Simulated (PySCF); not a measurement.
**As2 (SMILES [As]#[As]) at B3LYP/STO-3G**

Aim: the vertical singlet–triplet gap of As2 at B3LYP/STO-3G, from 2 runs. 

The calculation is run with PySCF 2.14.0.

8 further runs of the same task are left out: 2 that didn't finish, 6 set aside as unsound or not needed.

**Experimental background.**

The values describe the free arsenic dimer and come from reference works. For the ground state, X ¹Σg⁺, the compiled equilibrium bond length is 2.103 Å [1] and the compiled harmonic frequency ωe is 429.6 cm⁻¹ [1]. Both refer to the minimum of the potential curve, so a computed bond length and harmonic frequency can be set directly beside them.

The dissociation energy is given as 3.96 eV [1], 91 kcal/mol [3] and 91.6 kcal/mol [4], the last being an old compiled value. The three agree to within 1 kcal/mol, but reference works often draw on the same measurements, so this need not be independent confirmation. The energy is that of breaking the whole triple bond, and the separated atoms have to be computed in their spin-polarised quartet ground state.

The first ionisation potential is compiled as 9.69 eV [2]. It is a difference in total energy between cation and molecule, not an orbital energy.

The enthalpy of formation of the gas from the elements is listed as 53.30 kcal/mol at 0 K [5] and 53.1 kcal/mol at 298.15 K [5]. These are old values and later evaluations are lower, so neither is a sound benchmark. The comparison would also test the description of solid arsenic, the reference state, as much as that of the molecule.

Sources

[1] a printed reference work, on molecular orbitals and spectroscopic parameters of dimers
[2] a printed reference work, on ionic radii, ionisation potentials and electron affinities
[3] a printed reference work, on polar covalent bond energies of small molecules
[4] a printed reference work, on covalent bond energies and electronegativity of elements
[5] a printed reference work, on standard thermochemical data for arsenic and barium compounds

The runs below aren't set against these values.

## 1. The molecule

As2: 2 atoms, total charge 0, spin state singlet. As SMILES, `[As]#[As]`. The shape is that of a PBE0-D4/def2-TZVP optimisation.

Bond lengths: As1–As2 2.089 Å.

## 2. A single-point energy at B3LYP/STO-3G

The input, input.py:

```python
from pyscf import gto, dft

mol = gto.M(
    atom=[
    ('As', (0.000000, -0.000000, 0.002480)),
    ('As', (-0.000000, 0.000000, 2.091490)),
],
    charge=0,
    max_memory=1860,
    basis='sto-3g',
    verbose=4,
)

mf = dft.RKS(mol, xc='b3lyp')
mf.grids.level = 5
mf.conv_tol = 1e-10
mf.kernel()
if not mf.converged:
    mf = mf.newton().run(mf.mo_coeff, mf.mo_occ)

etot = mf.e_tot
print('Final energy', etot)
```

Command:

```bash
OMP_NUM_THREADS=1 python input.py
```

Standard output:

```text
PySCF version 2.14.0

[INPUT] num. atoms = 2
[INPUT] num. electrons = 66
[INPUT] charge = 0
[INPUT] spin (= nelec alpha-beta = 2S) = 0
[INPUT] symmetry False subgroup None
[INPUT] Mole.unit = angstrom
[INPUT] Symbol           X                Y                Z      unit          X                Y                Z       unit  Magmom
[INPUT]  1 As     0.000000000000   0.000000000000   0.002480000000 AA    0.000000000000   0.000000000000   0.004686520789 Bohr   0.0
[INPUT]  2 As     0.000000000000   0.000000000000   2.091490000000 AA    0.000000000000   0.000000000000   3.952343292267 Bohr   0.0

nuclear repulsion = 275.859848776157
number of shells = 16
number of NR pGTOs = 108
number of NR cGTOs = 36
basis = sto-3g
ecp = {}

******** <class 'pyscf.dft.rks.RKS'> ********
method = RKS
initial guess = minao
damping factor = 0
level_shift factor = 0
DIIS = <class 'pyscf.scf.diis.CDIIS'>
diis_start_cycle = 1
diis_space = 8
diis_damp = 0
SCF conv_tol = 1e-10
SCF conv_tol_grad = None
SCF max_cycles = 50
direct_scf = True
direct_scf_tol = 1e-13
XC library pyscf.dft.libxc version 7.0.0
    S. Lehtola, C. Steigemann, M. J.T. Oliveira, and M. A.L. Marques.,  SoftwareX 7, 1–5 (2018)
XC functionals = b3lyp
    P. J. Stephens, F. J. Devlin, C. F. Chabalowski, and M. J. Frisch.,  J. Phys. Chem. 98, 11623 (1994)
radial grids:
    Treutler-Ahlrichs [JCP 102, 346 (1995); DOI:10.1063/1.469408] (M4) radial grids

becke partition: Becke, JCP 88, 2547 (1988); DOI:10.1063/1.454033
pruning grids: <function nwchem_prune>
grids dens level: 5
symmetrized grids: False
atomic radii adjust function: <function treutler_atomic_radii_adjust>
small_rho_cutoff = 0
Set gradient conv threshold to 1e-05
Initial guess from minao.
tot grids = 89472
init E= -4415.79935120256
  HOMO = -0.636411415117669  LUMO = -0.48154489535322  gap/eV = 4.21413
cycle= 1 E= -4421.13582088942  delta_E= -5.34  |g|= 0.265  |ddm|= 2.36
  HOMO = -0.152793969258225  LUMO = 0.0371271931851256  gap/eV = 5.16802
cycle= 2 E= -4421.14966611873  delta_E= -0.0138  |g|= 0.0135  |ddm|= 0.383
  HOMO = -0.159480217109113  LUMO = 0.0315284239522473  gap/eV = 5.19761
cycle= 3 E= -4421.14970193266  delta_E= -3.58e-05  |g|= 0.000411  |ddm|= 0.0237
  HOMO = -0.159300409947192  LUMO = 0.0316188870310695  gap/eV = 5.19518
cycle= 4 E= -4421.14970202167  delta_E= -8.9e-08  |g|= 3.98e-05  |ddm|= 0.00147
  HOMO = -0.1593264594534  LUMO = 0.0316010864505358  gap/eV = 5.19540
cycle= 5 E= -4421.14970202268  delta_E= -1.01e-09  |g|= 1.71e-06  |ddm|= 0.000159
  HOMO = -0.159326192337332  LUMO = 0.0316011642223792  gap/eV = 5.19540
cycle= 6 E= -4421.14970202268  delta_E= 9.09e-13  |g|= 1.09e-07  |ddm|= 5.53e-06
  HOMO = -0.159326175035216  LUMO = 0.0316011847293457  gap/eV = 5.19540
Extra cycle  E= -4421.14970202268  delta_E= -5.46e-12  |g|= 6.96e-09  |ddm|= 1.87e-07
converged SCF energy = -4421.14970202268
Final energy -4421.149702022682
```

Run time: 2.2 s. Hardware: 1 thread of Arm Neoverse V2, shared host; peak memory 0.24 GiB.

## 3. The triplet

The input, job.py:

```python
from pyscf import gto, dft

system = gto.M(
    atom='As 0.000000 -0.000000 0.002480; As -0.000000 0.000000 2.091490',
    verbose=3,
    max_memory=1860,
    spin=2,
    basis='sto-3g',
    charge=0,
)

mf = dft.UKS(system)
mf.xc = 'b3lyp'
mf.grids.level = 5
mf.conv_tol = 1e-10
mf.kernel()
if not mf.converged:
    mf = mf.newton().run(mf.mo_coeff, mf.mo_occ)

e_tot = mf.e_tot
print(f'total energy: {e_tot:.8f} hartree')
```

Command:

```bash
OMP_NUM_THREADS=1 python job.py
```

Standard output:

```text
WARN: HOMO -0.481544895353245 >= LUMO -0.636411415117683

WARN: HOMO -0.0473160915805623 >= LUMO -0.0706713045262565

WARN: HOMO -0.0573300259792945 >= LUMO -0.0706071771267913

WARN: HOMO -0.0590086939986207 >= LUMO -0.0686975366562099

WARN: HOMO -0.058661221851378 >= LUMO -0.069174447427417

WARN: HOMO -0.0586438572398448 >= LUMO -0.0691620408190359

WARN: HOMO -0.0586493004023905 >= LUMO -0.0691587987601089

WARN: HOMO -0.0586489218959843 >= LUMO -0.0691591728398069

converged SCF energy = -4421.04929794285  <S^2> = 2.0007119  2S+1 = 3.0004746
total energy: -4421.04929794 hartree
```

It took 3.9 s on 1 thread of Arm Neoverse V2, shared host; peak memory 0.24 GiB.

## 4. Results

At B3LYP/STO-3G:

```
                                        quantity           value
                           singlet: total energy  -4421.14970 Eh
                          singlet: dipole moment          0.00 D
                            singlet: HOMO energy        -4.34 eV
                            singlet: LUMO energy         0.86 eV
                          singlet: HOMO–LUMO gap         5.20 eV
                           triplet: total energy  -4421.04930 Eh
                          triplet: dipole moment          0.00 D
     triplet: HOMO energy (highest over α and β)        -1.60 eV
                                   triplet: ⟨S²⟩           2.001
vertical energy of the triplet above the singlet        2.732 eV
```

At this shape the triplet lies 2.73 eV (63 kcal/mol) above the singlet. In a minimal basis such a difference can be off by several eV, whatever the method.
